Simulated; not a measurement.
# SiC (Moissanite): gradients and densities at the nuclei, part 3 of 4

What field gradients would nuclear probes meet in SiC (Moissanite)? The gradients are computed first, then checked by further runs. The cell is a COD entry (perhaps calculated rather than measured). Planned: a single point, then a relaxation, then a check of dispersion with grid, then r2SCAN, then a check of shift with algorithm with beta with ndim.

DFT, PBE, plane-wave PAW, default files, scalar-relativistic, as far as a step names no other. Earlier steps stand in the parts before.

### Step 4. Settings changed: hamiltonian.dispersion = d3bjatm, kpoints.mp_grid.grid = [6, 6, 2]

input.yaml reads:

```yaml
crystal:
  lattice:
    - [3.081, 0.0, 0.0]
    - [-1.5405, 2.6682242691, 0.0]
    - [0.0, 0.0, 15.1248]
  atoms:
    - { symbol: Si, position: [0.0, 0.0, 0.0] }
    - { symbol: Si, position: [0.0, 0.0, 0.5] }
    - { symbol: Si, position: [0.3333333333, 0.6666666667, 0.1664] }
    - { symbol: Si, position: [0.6666666667, 0.3333333333, 0.6664] }
    - { symbol: Si, position: [0.6666666667, 0.3333333333, 0.3329] }
    - { symbol: Si, position: [0.3333333333, 0.6666666667, 0.8329] }
    - { symbol: C, position: [0.3333333333, 0.6666666667, 0.0412] }
    - { symbol: C, position: [0.6666666667, 0.3333333333, 0.5412] }
    - { symbol: C, position: [0.6666666667, 0.3333333333, 0.208] }
    - { symbol: C, position: [0.3333333333, 0.6666666667, 0.708] }
    - { symbol: C, position: [0.0, 0.0, 0.3746] }
    - { symbol: C, position: [0.0, 0.0, 0.8746] }
kpoints:
  mp_grid: { grid: [6, 6, 2] }
scf:
  occupations: { method: fermi_dirac, width: 0.02 }
hamiltonian:
  xc: pbe
  pseudopotentials: { kind: paw }
  dispersion: d3bjatm
output:
  forces: true
  stress: true
  populations: true
  efg: { contact_densities: true }
```

On the command line:

```bash
$ dft run input.yaml --threads 1 --pin off --max-ram 2560MiB --backend cpu --events-out ev --progress --plain --runs-dir out
```

What it wrote:

```text
Warning: RAYON_NUM_THREADS=1 ignored (pool sized by the plan → 1); use --threads N
Engine: dft, x86_64-unknown-linux-gnu
Pseudopotentials: kind: paw
Pseudopotential: Si, paw, valence charge 4, recommended cutoff 420 eV (normal), Si.paw
Pseudopotential: C, paw, valence charge 4, recommended cutoff 420 eV (normal), C.paw
Functional definition: PBE
  parameter kappa = 0.804
  parameter beta = 0.06672455060314922
  exchange = pbe_x(kappa = kappa, mu = beta*pi^2/3)
  correlation = pbe_c(beta = beta)
Crystal: 12 atoms, lattice volume = 124.338 Å³
Basis set: ecut = 420 eV, 2415 PW (Γ), exchange–correlation on 48×48×216 points (8 copies of the dense FFT grid, shifted against one another)
Bands: 36, of which v1, the nominal top of the filled ones, is band 24 counted from 1 (23 counted from 0)
Symmetry: 12 space group operations
Space group: P63mc (ITA 186), of the structure as read, at distance tolerance 5.0e-5 Å
k-points: 14 of 72
Non-local potential: Si, projectors of the file, l = 0: 2, l = 1: 2, l = 2: 2
Non-local potential: C, projectors of the file, l = 0: 2, l = 1: 2, l = 2: 1
PAW form: soft (Blöchl's): semilocal exchange-correlation on the pseudo side does not see the compensation charge
PAW one-centre angular grid: Si, 110 points (default); XC on 64 Gauss nodes
PAW one-centre angular grid: C, 110 points (default); XC on 64 Gauss nodes
Initial density: superposition of atomic densities (neutral atoms: chi_scale 0, normalization atom), corrected by the library's trained network
Initial wavefunctions: pseudopotential atomic-orbital guess
Functional: x = pbe(κ = 0.804, μ = 0.2195149727645171), c = pbe(β = 0.06672455060314922)
SCF iter   1: F=—  HF=-5326.311350 eV  |F-HF|=—  |Δ(HF+E_count)|=         —  Δρ=2.45e-3  dr2=7.48e-3  ethr=1.77e-3  ⟨swp⟩=6.7  Hψ=2598  notcnv=0  defer=13
preconditioner: auto → none  [insulator: Δε(μ)=1.988 eV  Ē_g=11.940 eV  σ=0.020 eV  W_gap=1.00  n_scr=10 (ndim 8)  ℏωp=23.1 eV  f_vac=0.000  D(μ)=0.00/eV (n_scr^D=0)  ε∞_Penn≈4.7]
SCF iter   2: F=—  HF=-5326.311500 eV  |F-HF|=—  |Δ(HF+E_count)|=   1.50e-4  Δρ=7.13e-4  dr2=2.61e-4  ethr=1.56e-5  ⟨swp⟩=2.3  Hψ=994  notcnv=0  defer=90
SCF iter   3: F=—  HF=-5326.311811 eV  |F-HF|=—  |Δ(HF+E_count)|=   3.11e-4  Δρ=2.90e-4  dr2=4.02e-5  ethr=5.44e-7  ⟨swp⟩=2.6  Hψ=775  notcnv=0  defer=90
SCF iter   4: F=—  HF=-5326.311887 eV  |F-HF|=—  |Δ(HF+E_count)|=   7.64e-5  Δρ=4.55e-5  dr2=6.67e-6  ethr=8.38e-8  ⟨swp⟩=2.0  Hψ=732  notcnv=0  defer=90
SCF iter   5: F=—  HF=-5326.311887 eV  |F-HF|=—  |Δ(HF+E_count)|=   1.74e-7  Δρ=1.42e-5  dr2=1.47e-7  ethr=1.39e-8  ⟨swp⟩=2.1  Hψ=650  notcnv=0  defer=90
SCF iter   6: F=-5326.311887 eV  HF=-5326.311887 eV  |F-HF|=9.56e-10  |Δ(HF+E_count)|=   2.86e-7  Δρ=2.51e-6  dr2=6.47e-9  ethr=2.08e-10  ⟨swp⟩=10.2  Hψ=2466  notcnv=0
SCF 1 converged in 6 iterations: F = -5326.311887 eV  dr2 = 6.47e-9
SCF converged after 6 iterations
Free energy (F): -5326.311887 eV
Harris-Foulkes:  -5326.311887 eV  (|F-HF|=9.56e-10)
Internal energy: -5326.311887 eV  (E = F + TS)
E sigma→0 (E₀):  -5326.311887 eV
Fermi energy:    10.514300 eV
--- Per-component energies (eV) ---
  E_band       = 171.558191
  E_kinetic    = 814.056314
  E_local      = -628.800121  (includes V_loc(G=0)·N_el)
  E_nonlocal   = 310.878302
  E_hartree    = 193.381699
  E_xc         = -632.911720
  E_vxc        = -656.086526  (∫ρ·V_xc dr)
  E_paw        = -3672.508519  (= ΣΔE_a)
  E_vpaw       = -55.253334  (= ΣTr[D̂ρ^β])
  E_aug_tail   = 0.000069  (compensation charges beyond the density's cutoff)
  E_ewald      = -1707.016885
  E_disp       = -3.391025  (pairwise vdW)
  E_smearing   = -0.000000  (= −TS)
  E_closure    = -0.000000  (closes the sum)
  Σ components = -5326.311887   (vs F -5326.311887, Δ=0.00e0)
--- Forces (eV/Å), atoms counted from 1 ---
  atom   1  Si    -0.00000000     0.00000000    -0.16147502
  atom   2  Si    -0.00000000    -0.00000000    -0.16147502
  atom   3  Si     0.00000000     0.00000000     0.00473103
  atom   4  Si     0.00000000    -0.00000000     0.00473103
  atom   5  Si    -0.00000000     0.00000000     0.10663328
  atom   6  Si     0.00000000    -0.00000000     0.10663328
  atom   7  C      0.00000000    -0.00000000     0.17225644
  atom   8  C      0.00000000     0.00000000     0.17225644
  atom   9  C      0.00000000    -0.00000000    -0.04700772
  atom  10  C     -0.00000000     0.00000000    -0.04700772
  atom  11  C      0.00000000    -0.00000000    -0.07516207
  atom  12  C      0.00000000     0.00000000    -0.07516207
  max |Σ_I F_I| component: 4.81e-5 eV/Å
--- Stress (GPa, compression-positive) ---
       -1.047877       0.000000      -0.000000
       -0.000000      -1.047877      -0.000000
       -0.000000      -0.000000      -1.525419
  P = ⅓ Tr σ = -1.2071 GPa (-12.071 kbar)
--- PAW observables at the nuclei: V_zz in 10²¹ V/m², potentials from the cell's mean, atoms counted from 1 ---
  atom   1  Si V_zz =    +0.031084   η = 0.0000   by run symmetry: allowed
            electrostatic potential = -1362.090184 V   contact ρ = 12806.942861 e/Å³
  atom   2  Si V_zz =    +0.031084   η = 0.0000   by run symmetry: allowed
            electrostatic potential = -1362.090184 V   contact ρ = 12806.942861 e/Å³
  atom   3  Si V_zz =    +0.269205   η = 0.0000   by run symmetry: allowed
            electrostatic potential = -1362.116563 V   contact ρ = 12806.948440 e/Å³
  atom   4  Si V_zz =    +0.269205   η = 0.0000   by run symmetry: allowed
            electrostatic potential = -1362.116563 V   contact ρ = 12806.948440 e/Å³
  atom   5  Si V_zz =    +0.268212   η = 0.0000   by run symmetry: allowed
            electrostatic potential = -1362.160079 V   contact ρ = 12807.003202 e/Å³
  atom   6  Si V_zz =    +0.268212   η = 0.0000   by run symmetry: allowed
            electrostatic potential = -1362.160079 V   contact ρ = 12807.003202 e/Å³
  atom   7  C  V_zz =    +0.082590   η = 0.0000   by run symmetry: allowed
            electrostatic potential = -418.577184 V   contact ρ = 866.884360 e/Å³
  atom   8  C  V_zz =    +0.082590   η = 0.0000   by run symmetry: allowed
            electrostatic potential = -418.577184 V   contact ρ = 866.884360 e/Å³
  atom   9  C  V_zz =    +0.041915   η = 0.0000   by run symmetry: allowed
            electrostatic potential = -418.634382 V   contact ρ = 866.877954 e/Å³
  atom  10  C  V_zz =    +0.041915   η = 0.0000   by run symmetry: allowed
            electrostatic potential = -418.634382 V   contact ρ = 866.877954 e/Å³
  atom  11  C  V_zz =    +0.231958   η = 0.0000   by run symmetry: allowed
            electrostatic potential = -418.686669 V   contact ρ = 866.894898 e/Å³
  atom  12  C  V_zz =    +0.231958   η = 0.0000   by run symmetry: allowed
            electrostatic potential = -418.686669 V   contact ρ = 866.894898 e/Å³
--- Band table (eV; the first three rows and the last of 14) ---
  k-point 0: bands = ["-5.9372", "-5.4309", "-5.3660", "-3.9060", "-3.8431", "-2.3790", "0.9326", "3.2668", "3.3123", "7.0726", "7.1202", "8.3623", "8.3623", "8.5422", "8.5422", "8.6665", "8.6665", "9.1131", "9.1131", "9.2257", "9.2257", "9.4776", "9.5128", "9.5128", "14.6746", "14.8456", "15.2466", "15.7558", "15.7795", "16.1652", "16.4259", "16.4259", "16.6556", "16.6556", "16.8557", "16.9394"]
  k-point 1: bands = ["-5.8020", "-5.8020", "-4.7427", "-4.7427", "-2.9191", "-2.9191", "1.6919", "1.6919", "5.1723", "5.1723", "8.4207", "8.4207", "8.4207", "8.4207", "8.7462", "8.7462", "8.8725", "8.8725", "8.8725", "8.8725", "9.4181", "9.4181", "9.4181", "9.4181", "14.7415", "14.7415", "15.4796", "15.4796", "16.1432", "16.1432", "16.5187", "16.5187", "16.5187", "16.5187", "16.8605", "16.8605"]
  k-point 2: bands = ["-5.4579", "-4.9587", "-4.8929", "-3.4600", "-3.3956", "-1.9821", "1.3641", "3.5386", "3.5845", "6.1898", "6.3415", "6.4425", "6.9391", "7.0137", "7.6197", "7.7401", "7.8805", "7.9160", "8.0019", "8.1882", "8.7241", "8.8116", "9.1741", "9.2745", "14.2293", "14.6074", "14.7042", "15.3849", "15.8632", "16.2809", "16.6399", "16.7544", "16.9891", "17.0970", "17.1342", "17.4561"]
  k-point 13: bands = ["-1.4224", "-1.4224", "-1.2430", "-1.2430", "-1.2385", "-1.2385", "2.0627", "2.0627", "2.2017", "2.2017", "2.6287", "2.6287", "3.7238", "3.7238", "4.2573", "4.2573", "4.6862", "4.6862", "6.4587", "6.4587", "6.8883", "6.8883", "7.2515", "7.2515", "13.1856", "13.1856", "13.8244", "13.8244", "14.9875", "14.9875", "16.8852", "16.8852", "18.0805", "18.0805", "18.7570", "18.7570"]
--- Löwdin populations: 12 sites ---
  site symbol       q [e]
     0     Si      2.9406
     1     Si      2.9406
     2     Si      2.9461
     3     Si      2.9461
     4     Si      2.9331
     5     Si      2.9331
     6      C      4.9813
     7      C      4.9813
     8      C      4.9773
     9      C      4.9773
    10      C      4.9894
    11      C      4.9894
  spilling = 0.009679 (of n_electrons = 48.000000)
```

Wall time 11 s (1 thread of an x86-64 CPU, shared host); peak memory 0.45 GiB.

The run ends with gap on the mesh 2.01 eV, largest force 0.172 eV/Å, pressure -1.2 GPa.

Beside the values of step 2 (V_zz in 10²¹ V/m²):

```csv
site,atoms,"V_zz, PBE","V_zz, new settings","η, PBE","η, new settings"
Si1,"1, 2",0.011,0.031,0.00,0.00
Si3,"3, 4",0.25,0.27,0.00,0.00
Si5,"5, 6",0.24,0.27,0.00,0.00
C7,"7, 8",0.062,0.083,0.00,0.00
C9,"9, 10",0.021,0.042,0.00,0.00
C11,"11, 12",0.21,0.23,0.00,0.00
```

The sizes of the gradients above 0.15 moved by 10 % in the median, 10 % at the site that moves most (small gradients counted from 0.15; Si5, 0.24 to 0.27). An added dispersion term adds to energy, forces and stress but leaves the density alone. These settings are under the usual standard, and the error shows.

### Step 5. Functional r2SCAN at the relaxed positions

input.yaml reads:

```yaml
crystal:
  lattice:
    - [3.081, 0.0, 0.0]
    - [-1.5405, 2.6682242691, 0.0]
    - [0.0, 0.0, 15.1248]
  atoms:
    - { symbol: Si, position: [0.0, 0.0, -0.0002919211] }
    - { symbol: Si, position: [0.0, 0.0, 0.4997080789] }
    - { symbol: Si, position: [0.3333333333, 0.6666666667, 0.1665166285] }
    - { symbol: Si, position: [0.6666666667, 0.3333333333, 0.6665166285] }
    - { symbol: Si, position: [0.6666666667, 0.3333333333, 0.3329967314] }
    - { symbol: Si, position: [0.3333333333, 0.6666666667, 0.8329967314] }
    - { symbol: C, position: [0.3333333333, 0.6666666667, 0.0414975383] }
    - { symbol: C, position: [0.6666666667, 0.3333333333, 0.5414975383] }
    - { symbol: C, position: [0.6666666667, 0.3333333333, 0.2080153522] }
    - { symbol: C, position: [0.3333333333, 0.6666666667, 0.7080153522] }
    - { symbol: C, position: [0.0, 0.0, 0.3743656708] }
    - { symbol: C, position: [0.0, 0.0, 0.8743656708] }
kpoints:
  mp_grid: { grid: [8, 8, 2] }
scf:
  occupations: { method: fermi_dirac, width: 0.02 }
hamiltonian:
  xc: r2scan
  pseudopotentials: { kind: paw }
output:
  forces: true
  stress: true
  populations: true
  efg: { contact_densities: true }
```

On the command line:

```bash
$ dft run input.yaml --threads 1 --pin off --max-ram 2560MiB --backend cpu --events-out ev --progress --plain --runs-dir out
```

What it wrote (excerpt; [...] marks lines left out):

```text
Warning: RAYON_NUM_THREADS=1 ignored (pool sized by the plan → 1); use --threads N
[...]
Pseudopotentials: kind: paw
Pseudopotential: Si, paw, valence charge 4, recommended cutoff 500 eV (meta_gga), Si.paw
Pseudopotential: C, paw, valence charge 4, recommended cutoff 500 eV (meta_gga), C.paw
Functional definition: r2SCAN
[...]
Crystal: 12 atoms, lattice volume = 124.338 Å³
[...]
            electrostatic potential = -418.541912 V   contact ρ = 864.568558 e/Å³
--- Band table (eV; the first three rows and the last of 20) ---
[...]
--- Löwdin populations: 12 sites ---
  site symbol       q [e]
     0     Si      2.8980
     1     Si      2.8980
     2     Si      2.8979
     3     Si      2.8979
     4     Si      2.8830
     5     Si      2.8830
     6      C      5.0213
     7      C      5.0213
     8      C      5.0193
     9      C      5.0193
    10      C      5.0331
    11      C      5.0331
  spilling = 0.010304 (of n_electrons = 48.000000)
```

Wall time 24 s (1 thread of an x86-64 CPU, shared host); peak memory 0.72 GiB.

At the end: gap on the mesh 2.39 eV, largest force 0.016 eV/Å, pressure -0.6 GPa.

Beside the values of step 3 (V_zz in 10²¹ V/m²):

```csv
site,atoms,"V_zz, PBE relaxed","V_zz, r2SCAN","η, PBE relaxed","η, r2SCAN"
Si1,"1, 2",-0.052,-0.046,0.00,0.00
Si3,"3, 4",0.22,0.22,0.00,0.00
Si5,"5, 6",0.26,0.28,0.00,0.00
C7,"7, 8",0.064,0.056,0.00,0.00
C9,"9, 10",0.025,0.022,0.00,0.00
C11,"11, 12",0.20,0.21,0.00,0.00
```

The sizes of the gradients above 0.15 moved by 3 % in the median, 7 % at the site that moves most (small gradients counted from 0.15; Si5, 0.26 to 0.28). The cutoff follows the datasets, from 420 to 500 eV.

[end of part 3 of 4]
